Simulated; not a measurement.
# BN: the structure under pressure

Aim: for BN, follow the structure under pressure.

The COD entry's cell or inner coordinates are ideal or old and differ from later refinements, so a difference from it is no clean test against experiment.

Program: an electronic-structure code. Level of theory: DFT r2SCAN+rVV10, scalar-relativistic, plane waves, PAW. These are calculated values, not measurements.

**Measured values to compare with.**

A printed reference work, textbook reports, for a bulk crystal of BN: lattice constant a 2.504 Å; lattice constant c 6.6612 Å.

The results are compared with them further down.

## 1. The structure to begin with

The structure is hexagonal, space group P6_3/mmc (No. 194). Conventional cell: a = 2.498 Å, b = 2.498 Å, c = 6.636 Å, α = 90.00°, β = 90.00°, γ = 120.00°. B (site symmetry -6m2) is surrounded by 3 N at 1.44 Å. Around N (site symmetry -6m2) lie 3 B at 1.44 Å.

Coordinates:

```
CELL_PARAMETERS angstrom
2.49824 0.00000 0.00000
-1.24912 2.16354 0.00000
0.00000 0.00000 6.63570
ATOMIC_POSITIONS crystal
B 0.33333 0.66667 0.25000
B 0.66667 0.33333 0.75000
N 0.33333 0.66667 0.75000
N 0.66667 0.33333 0.25000
```

The structure rests on an entry of the Crystallography Open Database; cell or positions may have been set otherwise for this series.

## 2. Relaxing cell and atoms: BN, no spin

Input file input.yaml:

```yaml
crystal:
  lattice:
    - [2.49824, 0.0, 0.0]
    - [-1.24912, 2.1635393048, 0.0]
    - [0.0, 0.0, 6.6357]
  atoms:
    - { symbol: B, position: [0.3333333333, 0.6666666667, 0.25] }
    - { symbol: B, position: [0.6666666667, 0.3333333333, 0.75] }
    - { symbol: "N", position: [0.3333333333, 0.6666666667, 0.75] }
    - { symbol: "N", position: [0.6666666667, 0.3333333333, 0.25] }
scf:
  occupations: { method: fixed }
output:
  forces: true
  stress: true
hamiltonian:
  xc: r2scan
  dispersion: rvv10
kpoints:
  mp_grid: { grid: [12, 12, 4] }
relax:
  f_tol: 0.002
  cell: { stress_tol: 0.02, p_target: 0.0 }
```

On the command line:

```
> dft run input.yaml --threads 1 --pin off --max-ram 8192MiB --backend cpu --events-out ev --progress --plain --runs-dir out
```

The log of the run, cut to the lines that bear on the results:

```text
[...]
Pseudopotentials: kind: paw
Pseudopotential: B, paw, valence charge 3, recommended cutoff 500 eV (meta_gga), B.paw
Pseudopotential: N, paw, valence charge 5, recommended cutoff 500 eV (meta_gga), N.paw
Functional definition: r2SCAN+rVV10
[...]
Crystal: 4 atoms, lattice volume = 35.866 Å³
Basis set: ecut = 500 eV, 883 PW (Γ), exchange–correlation on 96×96×240 points (64 copies of the dense FFT grid, shifted against one another)
Bands: 12, of which v1, the nominal top of the filled ones, is band 8 counted from 1 (7 counted from 0)
Symmetry: 24 space group operations
Space group: P63/mmc (ITA 194), of the structure as read, at distance tolerance 3.3e-5 Å
k-points: 57 of 576
[...]
  P = ⅓ Tr σ = 0.0085 GPa (0.085 kbar)
--- Relaxed structure (3 steps of the walk, 3 accepted, 1 SCFs on fresh bases) ---
  F+E_penalty+E_count = -1087.53921059 eV   max|allowed force component| = 1.675e-15 eV/Å   (the final SCF, on the basis selected at the relaxed cell)
  cell:  # Å, volume = 35.3212 Å³
    - [2.5005806012408915, 7.197580660151668e-33, -1.9452920703112615e-34]
    - [-1.2502903006204458, 2.1655663248851775, -6.446093527487858e-19]
    - [-5.166987395453031e-34, -1.9770541134123397e-18, 6.522636690233517]
  atoms:
    - { symbol: B, position: [0.3333333333333333, 0.6666666666666666, 0.25] }
    - { symbol: B, position: [0.6666666666666666, 0.3333333333333333, 0.7499999999999999] }
    - { symbol: N, position: [0.3333333333333333, 0.6666666666666666, 0.7499999999999999] }
    - { symbol: N, position: [0.6666666666666666, 0.3333333333333333, 0.25] }
```

Run time: 21 s. Hardware: 1 thread of Intel Xeon at 2.30GHz, shared host; peak memory 0.54 GiB.

The steps of the relaxation:

```csv
step,E - E(step 1) (eV/cell),largest force component (eV/Å),pressure (GPa),volume (Å³)
1,0.0000,0.0000,0.50,35.87
2,-0.0013,0.0000,0.20,35.49
3,-0.0015,0.0000,0.01,35.32
4,-0.0013,0.0000,0.01,35.32
```

Step 1 is the start. Step 4 repeats the geometry before it on a plane-wave basis chosen anew for that cell, so its energy need not be comparable with the rows above.

«Before» is this run's own start.

|  | before | after | change |
| --- | --- | --- | --- |
| a (Å) | 2.498 | 2.501 | +0.1 % |
| b (Å) | 2.498 | 2.501 | +0.1 % |
| c (Å) | 6.636 | 6.523 | -1.7 % |
| volume (Å³/atom) | 8.97 | 8.83 | -1.5 % |
| shortest distance (Å) | 1.442 | 1.444 | +0.1 % |
| space group (0.01 Å) | P6_3/mmc | P6_3/mmc | same |

Forces and stress were held to the start's 24 operations: a distortion of lower symmetry was not tested.

[end of part 1 of 4]
